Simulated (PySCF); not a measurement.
**GeCl2 (SMILES Cl[Ge]Cl) at CAM-B3LYP/aug-cc-pVDZ**

Aim: the energy change on altering one bond length of GeCl2 at CAM-B3LYP/aug-cc-pVDZ, from 2 runs. Input form: a Python script.

The calculation is run with PySCF 2.14.0.

2 further runs of the same task are left out: 2 set aside as unsound or not needed.

**Experimental background.**

The values below come from reference works and concern the single bent molecule, in the gas except where a matrix is named.

Gas electron diffraction gives a Ge–Cl bond length of 2.183 Å and a Cl–Ge–Cl angle of 100.3° [2]. Both are thermal averages. Vibrational averaging makes the diffraction distance longer than the equilibrium distance r_e, by roughly 0.01 Å here, so it does not allow a direct test of r_e at the level of thousandths of an ångström.

For the ¹A₁ ground state in the gas, the symmetric stretch ν₁ is 391 cm⁻¹ and the bend ν₂ is 159 cm⁻¹ [3]. Raman spectra of the molecule isolated in solid N₂ at 5 K give ν₁ = 390 cm⁻¹ and ν₃ = 362 cm⁻¹ [4]. The ν₃ value thus belongs to a molecule perturbed by its host and is a looser guide to the free one.

The origin T₀₀ of the transition from ¹A₁ to the triplet ³B₁ lies at 22315.0 cm⁻¹ [3]. It connects vibrational ground levels, so its counterpart is an adiabatic singlet–triplet separation with zero-point energies included, not a vertical excitation.

The enthalpy of formation of the gas from the elements at 298 K is −171 ± 5 kJ/mol [1], which allows a check on energies only to within that margin.

Sources

[1] a printed reference work, on enthalpies of formation of free radicals
[2] a printed reference work, on gas-phase molecular structures, bond lengths and angles
[3] a printed reference work, on spectroscopy of triatomic heavy carbene analogs
[4] a printed reference work, on Raman vibrational frequencies of matrix-isolated small molecules

This is context; the session makes no direct comparison.

**1. The system as given**

The species is GeCl2 (3 atoms), meant as a singlet with charge 0. As SMILES, `Cl[Ge]Cl`. Geometry: relaxed at PBE0-D4/def2-TZVP.

Bond lengths: Cl1–Ge2 2.182 Å, Ge2–Cl3 2.182 Å. Angles: Cl1–Ge2–Cl3 100.0°.

**2. The energy at CAM-B3LYP/aug-cc-pVDZ**

Input file mol.xyz:

```xyz
3

Cl    -0.065420    -1.681680     0.422740
Ge    -0.421210     0.067170    -0.832020
Cl     0.486630     1.614500     0.409270
```

Input file run.py:

```python
from pyscf import gto, dft

system = gto.Mole()
system.atom = 'mol.xyz'
system.max_memory = 1860
system.basis = 'aug-cc-pvdz'
system.verbose = 4
system.build()

myscf = dft.RKS(system)
myscf.xc = 'cam-b3lyp'
myscf.conv_tol = 1e-10
myscf.grids.level = 5
myscf.kernel()
if not myscf.converged:
    myscf = myscf.newton().run(myscf.mo_coeff, myscf.mo_occ)

e_tot = myscf.e_tot
print('Final energy', e_tot)
```

Run with:

```console
$ OMP_NUM_THREADS=1 python run.py
```

What it wrote:

```text
PySCF version 2.14.0

[INPUT] num. atoms = 3
[INPUT] num. electrons = 66
[INPUT] charge = 0
[INPUT] spin (= nelec alpha-beta = 2S) = 0
[INPUT] symmetry False subgroup None
[INPUT] Mole.unit = angstrom
[INPUT] Symbol           X                Y                Z      unit          X                Y                Z       unit  Magmom
[INPUT]  1 Cl    -0.065420000000  -1.681680000000   0.422740000000 AA   -0.123625883069  -3.177914629159   0.798862821899 Bohr   0.0
[INPUT]  2 Ge    -0.421210000000   0.067170000000  -0.832020000000 AA   -0.795971540928   0.126932903787  -1.572289930161 Bohr   0.0
[INPUT]  3 Cl     0.486630000000   1.614500000000   0.409270000000 AA    0.919597423997   3.050962828110   0.773408211001 Bohr   0.0

nuclear repulsion = 309.669448023499
number of shells = 25
number of NR pGTOs = 186
number of NR cGTOs = 90
basis = aug-cc-pvdz
ecp = {}

******** <class 'pyscf.dft.rks.RKS'> ********
method = RKS
initial guess = minao
damping factor = 0
level_shift factor = 0
DIIS = <class 'pyscf.scf.diis.CDIIS'>
diis_start_cycle = 1
diis_space = 8
diis_damp = 0
SCF conv_tol = 1e-10
SCF conv_tol_grad = None
SCF max_cycles = 50
direct_scf = True
direct_scf_tol = 1e-13
XC library pyscf.dft.libxc version 7.0.0
    S. Lehtola, C. Steigemann, M. J.T. Oliveira, and M. A.L. Marques.,  SoftwareX 7, 1–5 (2018)
XC functionals = cam-b3lyp
    T. Yanai, D. P. Tew, and N. C. Handy.,  Chem. Phys. Lett. 393, 51 (2004)
radial grids:
    Treutler-Ahlrichs [JCP 102, 346 (1995); DOI:10.1063/1.469408] (M4) radial grids

becke partition: Becke, JCP 88, 2547 (1988); DOI:10.1063/1.454033
pruning grids: <function nwchem_prune>
grids dens level: 5
symmetrized grids: False
atomic radii adjust function: <function treutler_atomic_radii_adjust>
small_rho_cutoff = 0
Set gradient conv threshold to 1e-05
Initial guess from minao.
tot grids = 130832
init E= -2997.0640587578
  HOMO = -0.292408034618657  LUMO = -0.0912663155545952  gap/eV = 5.47334
cycle= 1 E= -2997.55210728804  delta_E= -0.488  |g|= 0.439  |ddm|=  1.4
  HOMO = -0.328559822488103  LUMO = -0.129559201727652  gap/eV = 5.41508
cycle= 2 E= -2997.53737115984  delta_E= 0.0147  |g|= 0.524  |ddm|= 0.996
  HOMO = -0.349066608026108  LUMO = -0.0843655032398438  gap/eV = 7.20288
cycle= 3 E= -2997.62129079573  delta_E= -0.0839  |g|= 0.0124  |ddm|= 0.475
  HOMO = -0.34731970428129  LUMO = -0.0794844886596699  gap/eV = 7.28817
cycle= 4 E= -2997.62137906769  delta_E= -8.83e-05  |g|= 0.00516  |ddm|= 0.0338
  HOMO = -0.347836787082177  LUMO = -0.0795741485217394  gap/eV = 7.29980
cycle= 5 E= -2997.62139062073  delta_E= -1.16e-05  |g|= 0.00133  |ddm|= 0.00912
  HOMO = -0.347750880420472  LUMO = -0.0795846836431491  gap/eV = 7.29717
cycle= 6 E= -2997.62139196585  delta_E= -1.35e-06  |g|= 0.000457  |ddm|= 0.00401
  HOMO = -0.347788577101346  LUMO = -0.0796539985968052  gap/eV = 7.29631
cycle= 7 E= -2997.62139207981  delta_E= -1.14e-07  |g|= 6.54e-05  |ddm|= 0.000874
  HOMO = -0.347786427513323  LUMO = -0.0796514825320236  gap/eV = 7.29632
cycle= 8 E= -2997.62139208512  delta_E= -5.31e-09  |g|= 1.4e-05  |ddm|= 0.000253
  HOMO = -0.347785632694194  LUMO = -0.0796508600427435  gap/eV = 7.29632
cycle= 9 E= -2997.62139208526  delta_E= -1.38e-10  |g|= 4.54e-06  |ddm|= 3.35e-05
  HOMO = -0.347784795354344  LUMO = -0.0796502599221081  gap/eV = 7.29631
cycle= 10 E= -2997.62139208527  delta_E= -1.55e-11  |g|= 1.18e-06  |ddm|= 8.27e-06
  HOMO = -0.34778510138653  LUMO = -0.0796506479541328  gap/eV = 7.29631
Extra cycle  E= -2997.62139208528  delta_E= -5.46e-12  |g|= 8.8e-07  |ddm|= 2.79e-06
converged SCF energy = -2997.62139208528
Final energy -2997.621392085277
```

Wall time 59 s (1 thread of AMD EPYC (Zen 3), shared host); peak memory 0.46 GiB.

**3. The distorted shape at the same level**

Input file run.py:

```python
from pyscf import gto, dft

mol = gto.M(
    atom=[
    ('Cl', (0.219208, -3.080741, 1.426534)),
    ('Ge', (-0.421210, 0.067170, -0.832020)),
    ('Cl', (0.486630, 1.614500, 0.409270)),
],
    max_memory=1860,
    verbose=3,
    basis='aug-cc-pvdz',
)

myscf = dft.RKS(mol)
myscf.xc = 'cam-b3lyp'
myscf.grids.level = 5
myscf.conv_tol = 1e-10
myscf.kernel()
if not myscf.converged:
    myscf = myscf.newton().run(myscf.mo_coeff, myscf.mo_occ)

e_final = myscf.e_tot
print(f'total energy: {e_final:.8f} hartree')
```

Run with:

```console
$ OMP_NUM_THREADS=1 python run.py
```

What it wrote:

```text
converged SCF energy = -2997.50038668172
total energy: -2997.50038668 hartree
```

It took 64 s on 1 thread of AMD EPYC (Zen 3), shared host; peak memory 0.46 GiB.

**4. Results**

At CAM-B3LYP/aug-cc-pVDZ:

| quantity | value |
| --- | --- |
| first shape: total energy | -2997.62139 Eh |
| first shape: dipole moment | 2.13 D |
| first shape: HOMO energy | -9.46 eV |
| first shape: LUMO energy | -2.17 eV |
| first shape: HOMO–LUMO gap | 7.30 eV |
| distorted shape: total energy | -2997.50039 Eh |
| distorted shape: dipole moment | 11.10 D |
| distorted shape: HOMO energy | -7.72 eV |
| distorted shape: LUMO energy | -4.18 eV |
| distorted shape: HOMO–LUMO gap | 3.54 eV |
| energy change with the Cl1–Ge2 bond stretched from 2.182 to 3.927 Å | 3.293 eV |

One bond (distorted shape) is far stretched, which a spin-restricted single reference describes badly; a broken-symmetry solution may lie lower. With the Cl1–Ge2 bond stretched from 2.182 to 3.927 Å the energy rises by 3.29 eV (76 kcal/mol). The first shape isn't relaxed at this level, so the change isn't measured from a minimum. A restricted reference can't describe the breaking bond well at this length. Mulliken charges (distorted shape) run from -0.63 on Cl1 to +0.88 on Ge2; in a basis this large or diffuse they mean little.
